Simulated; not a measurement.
# K2TlCuF6 and its K-free host: average intercalation voltage in Python

What average voltage does K2TlCuF6 give? Wanted for K2TlCuF6 and its K-free host: an average intercalation voltage.


Program: the Python package of the program. Level of theory: DFT PBEsol, plane waves, PAW. These are calculated values, not measurements.

**The experiment to reproduce.**

From a printed reference work, data compilation, for a bulk crystal of K at 293.15 K: lattice constant a 5.334 Å.

The runs below are set against these values where they give the same quantity.

**1. Starting point**

K2TlCuF6 Fm-3m: Symmetry: Fm-3m, No. 225, cubic system. Conventional cell: a = 8.750 Å, b = 8.750 Å, c = 8.750 Å, α = 90.00°, β = 90.00°, γ = 90.00°. K (site symmetry -43m) is surrounded by 12 F at 3.10 Å. Tl (site symmetry m-3m) is surrounded by 6 F at 2.32 Å. Cu (site symmetry m-3m) has 6 F at 2.06 Å as nearest neighbours. Only part of the 4 independent sites is listed.

K Im-3m: It takes space group Im-3m (No. 229, cubic). The conventional cell has a = 5.225 Å, b = 5.225 Å, c = 5.225 Å, α = 90.00°, β = 90.00°, γ = 90.00°.

TlCuF6 Fm-3m: The structure is cubic, space group Fm-3m (No. 225). The conventional cell has a = 8.750 Å, b = 8.750 Å, c = 8.750 Å, α = 90.00°, β = 90.00°, γ = 90.00°. Around Tl (site symmetry m-3m) lie 6 F at 2.32 Å. Cu (site symmetry m-3m) is surrounded by 6 F at 2.06 Å. F (site symmetry 4mm) has 1 Cu at 2.06 Å and 1 Tl at 2.32 Å as nearest neighbours.

The script holds or builds the structure itself.

**2. Script**

Input file k2tlcuf6_voltage.py:

```python
"""Average voltage of TlCuF6 against K metal, after relaxing cells and atoms."""

from collections import Counter

import dft as az
from ase.data import atomic_masses, atomic_numbers
import numpy as np

XC = "pbesol"
CUTOFF = 460
K_SPACING = 0.33
FILLING = "gaussian"
SIGMA = 0.02

PHASES = {
    "K2TlCuF6": (
        [(0.0, 4.37481, 4.37481), (4.37481, 0.0, 4.37481), (4.37481, 4.37481, 0.0)],
        [
            ("K", (0.25, 0.25, 0.25)),
            ("K", (0.75, 0.75, 0.75)),
            ("Tl", (0.0, 0.0, 0.0)),
            ("Cu", (0.5, 0.5, 0.5)),
            ("F", (0.264986, 0.264986, 0.735014)),
            ("F", (0.264986, 0.735014, 0.735014)),
            ("F", (0.735014, 0.735014, 0.264986)),
            ("F", (0.264986, 0.735014, 0.264986)),
            ("F", (0.735014, 0.264986, 0.735014)),
            ("F", (0.735014, 0.264986, 0.264986)),
        ],
    ),
    "K": (
        [(-2.6125, 2.6125, 2.6125), (2.6125, -2.6125, 2.6125), (2.6125, 2.6125, -2.6125)],
        [
            ("K", (0.0, 0.0, 0.0)),
        ],
    ),
}


def build(vectors, sites):
    crystal = az.Crystal(lattice=az.Lattice.of(vectors))
    for symbol, position in sites:
        crystal = crystal.atom(symbol, position)
    return crystal


def compute(name, crystal):
    calc = (
        crystal.calculation()
        .functional(XC)
        .basis(CUTOFF)
        .kpoints(spacing=K_SPACING)
        .occupations(FILLING, width=SIGMA)
        .band_table()
    )
    calc = calc.relax(force_tolerance=0.01, max_steps=40, cell=True)
    return calc.run()


def counts(outcome):
    return Counter(site.symbol for site in outcome.lattice.sites)


def gap_ev(outcome):
    # nan where the run reports no band edges: a metal, overlapping bands, or a gap that is small against the smearing
    edges = outcome.report.get("band_edges_ev")
    return edges[1] - edges[0] if edges else float("nan")


def main() -> None:
    phases = {name: build(*cell) for name, cell in PHASES.items()}
    # the host keeps the framework and loses every mobile ion
    host = phases["K2TlCuF6"].resolved()
    for site in phases["K2TlCuF6"].resolved().sites:
        if site.symbol == "K":
            host = host.vacancy("K", at=site.position)
    phases["TlCuF6"] = host.resolved()

    done = {}
    for name, crystal in phases.items():
        done[name] = compute(name, crystal)
        print(f"{name}: {done[name].report['energy_sigma0_ev']:.4f} eV, {len(done[name].lattice.sites)} atoms")

    full, empty, metal = done["K2TlCuF6"], done["TlCuF6"], done["K"]
    n = counts(full)["K"]
    reaction = full.report["energy_sigma0_ev"] - empty.report["energy_sigma0_ev"] - n * metal.report["energy_sigma0_ev"] / len(metal.lattice.sites)
    voltage = -reaction / n
    v_full, v_empty = (abs(np.linalg.det(o.lattice.cell_ang)) for o in (full, empty))
    print(f"average voltage {voltage:.3f} V for {n} K per cell")
    print(f"cell volume {v_empty:.2f} -> {v_full:.2f} A^3 on insertion ({100 * (v_full / v_empty - 1):+.1f} %)")
    mass = sum(k * atomic_masses[atomic_numbers[e]] for e, k in counts(full).items())
    capacity = 26801 * 1 * n / mass
    print(f"capacity {capacity:.0f} mAh/g of the full compound, energy {capacity * voltage:.0f} Wh/kg")


if __name__ == "__main__":
    main()
```

**3. What the engine is handed**

The package turns the script's settings into the engine's input (first run):

```yaml
crystal:
  lattice:
    - [0.0, 4.37481, 4.37481]
    - [4.37481, 0.0, 4.37481]
    - [4.37481, 4.37481, 0.0]
  atoms:
    - { symbol: K, position: [0.25, 0.25, 0.25] }
    - { symbol: K, position: [0.75, 0.75, 0.75] }
    - { symbol: Tl, position: [0.0, 0.0, 0.0] }
    - { symbol: Cu, position: [0.5, 0.5, 0.5] }
    - { symbol: F, position: [0.264986, 0.264986, 0.735014] }
    - { symbol: F, position: [0.264986, 0.735014, 0.735014] }
    - { symbol: F, position: [0.735014, 0.735014, 0.264986] }
    - { symbol: F, position: [0.264986, 0.735014, 0.264986] }
    - { symbol: F, position: [0.735014, 0.264986, 0.735014] }
    - { symbol: F, position: [0.735014, 0.264986, 0.264986] }
basis:
  ecutwfc: 460.0
kpoints:
  mp_grid:
    kspacing: 0.33
hamiltonian:
  xc: pbesol
scf:
  occupations:
    method: gaussian
    width: 0.02
relax:
  f_tol: 0.01
  max_steps: 40
  cell: {}
output:
  eigenvalues: true
```

**4. The run**

Started as:

```sh
> python k2tlcuf6_voltage.py
```

What it wrote:

```text
K2TlCuF6: -25723.3815 eV, 10 atoms
K: -1516.0021 eV, 1 atoms
TlCuF6: -22682.2538 eV, 8 atoms
average voltage 4.562 V for 2 K per cell
cell volume 130.23 -> 159.25 A^3 on insertion (+22.3 %)
capacity 116 mAh/g of the full compound, energy 531 Wh/kg
```

It took 65 s on 1 thread of Arm Neoverse V2, shared host; peak memory 0.57 GiB.

**5. Inputs of later runs**

The engine's inputs for the other runs:

Run 2, against run 1:

```diff
@@ -3,3 +3,3 @@
-    - [0.0, 4.37481, 4.37481]
-    - [4.37481, 0.0, 4.37481]
-    - [4.37481, 4.37481, 0.0]
+    - [-2.6125, 2.6125, 2.6125]
+    - [2.6125, -2.6125, 2.6125]
+    - [2.6125, 2.6125, -2.6125]
@@ -7,10 +7 @@
-    - { symbol: K, position: [0.25, 0.25, 0.25] }
-    - { symbol: K, position: [0.75, 0.75, 0.75] }
-    - { symbol: Tl, position: [0.0, 0.0, 0.0] }
-    - { symbol: Cu, position: [0.5, 0.5, 0.5] }
-    - { symbol: F, position: [0.264986, 0.264986, 0.735014] }
-    - { symbol: F, position: [0.264986, 0.735014, 0.735014] }
-    - { symbol: F, position: [0.735014, 0.735014, 0.264986] }
-    - { symbol: F, position: [0.264986, 0.735014, 0.264986] }
-    - { symbol: F, position: [0.735014, 0.264986, 0.735014] }
-    - { symbol: F, position: [0.735014, 0.264986, 0.264986] }
+    - { symbol: K, position: [0.0, 0.0, 0.0] }
```

Run 3, against run 1:

```diff
@@ -7,2 +6,0 @@
-    - { symbol: K, position: [0.25, 0.25, 0.25] }
-    - { symbol: K, position: [0.75, 0.75, 0.75] }
```

Lines on the test bed's own set-up are left out of the output.

**6. Run by run**

One row for each of the 3 runs:

```
run               system  space group at the end  energy (eV/atom)  final volume (Å³/atom)  SCF cycles in all  CPU time (s)
  1  K2TlCuF6 (10 atoms)                   Fm-3m        -2572.3382                   15.92                 44            26
  2           K (1 atom)                   Im-3m        -1516.0021                   71.32                  9           1.4
  3     TlCuF6 (8 atoms)                   Fm-3m        -2835.2817                   16.28                 87            36
```

Energies are extrapolated to zero smearing width, as in the script. Totals carry meaning only in balanced differences at one level of theory.

**7. Path of the relaxation of run 2**

Relaxation path:

| step | E - E(step 1) (eV/cell) | largest force component (eV/Å) | pressure (GPa) | volume (Å³) |
| --- | --- | --- | --- | --- |
| 1 | 0.0000 | 0.0000 | 0.01 | 71.32 |
| 2 | 0.0000 | 0.0000 | 0.01 | 71.32 |

Step 1 is the start. Step 2 repeats the geometry before it on a plane-wave basis chosen anew for that cell, so its energy need not be comparable with the rows above.

Lengths and angles in the start's conventional setting:

|  | before | after | change |
| --- | --- | --- | --- |
| a (Å) | 5.225 | 5.225 | 0.0 % |
| b (Å) | 5.225 | 5.225 | 0.0 % |
| c (Å) | 5.225 | 5.225 | 0.0 % |
| volume (Å³/atom) | 71.32 | 71.32 | 0.0 % |
| shortest distance (Å) | 4.525 | 4.525 | 0.0 % |
| space group (0.01 Å) | Im-3m | Im-3m | same |

Forces and stress were held to the start's 48 operations: a distortion of lower symmetry was not tested.

**8. The relaxation of run 3, step by step**

Step by step:

| step | energy from step 1 (eV/cell) | largest force component (eV/Å) | pressure (GPa) | volume (Å³) |
| --- | --- | --- | --- | --- |
| 1 | 0.0000 | 0.2477 | -11.55 | 167.46 |
| 2 | -1.3530 | 0.5724 | -6.72 | 144.12 |
| 3 | -1.6476 | 0.0862 | 5.83 | 123.07 |
| 4 | -1.7601 | 0.0230 | -1.20 | 132.18 |
| 5 | -1.7681 | 0.0011 | -0.14 | 130.54 |
| 6 | -1.7683 | 0.0001 | -0.01 | 130.35 |
| 7 | -1.7617 | 0.0003 | -0.08 | 130.35 |
| 8 | -1.7618 | 0.0004 | 0.00 | 130.23 |
| 9 | -1.7618 | 0.0004 | 0.00 | 130.23 |

Step 1 is the start. Steps 7, 9 each repeat the geometry before them on a plane-wave basis chosen anew, so the energy can jump there without any move.

Lengths and angles in the start's conventional setting:

|  | before | after | change |
| --- | --- | --- | --- |
| a (Å) | 8.750 | 8.046 | -8.0 % |
| b (Å) | 8.750 | 8.046 | -8.0 % |
| c (Å) | 8.750 | 8.046 | -8.0 % |
| volume (Å³/atom) | 20.93 | 16.28 | -22.2 % |
| shortest distance (Å) | 2.056 | 1.883 | -8.4 % |
| space group (0.01 Å) | Fm-3m | Fm-3m | same |

The run keeps the 48 symmetry operations of the start, so it could not have lowered the symmetry.

**9. What came out**

| quantity | value |
| --- | --- |
| average voltage | 4.562 V |
| capacity | 116 mAh/g |
| runs compared | 3 |

**Reading.** The voltage is an average between the two end compositions, without entropy or volume terms. The average voltage against K metal is 4.562 V for 2 K a cell, and insertion changes the volume by +22.3 %. Run 2: After 0 moves the largest shift is 0.000 Å, of atom 1 (K). The start was already close to the minimum. In run 3, over 6 moves the cell shrank by 22.2 % in volume, and the space group stayed Fm-3m. No spin polarisation was allowed. Without a Hubbard U or exact exchange, semilocal functionals often make such 3d compounds metallic or too weakly gapped. Spin-orbit coupling, which matters for elements this heavy, is left out. The emptied host keeps the framework's symmetry and may not be a stable phase; the voltage is an average over full removal at zero temperature. Mesh, spin state and self-interaction can shift such a voltage by tenths of a volt. It is a formal energy of removing every such ion; where the cations can't give all the electrons, the anions are oxidised, and no electrode works so. Whether this is the phase that is stable at ambient conditions was not tested. A measured lattice constant a of K is 5.334 Å (293.15 K; a printed reference work, data compilation); the calculated 5.225 Å misses it by -2.0 %. That is the cell relaxed with PBEsol. The calculation is for a static lattice.
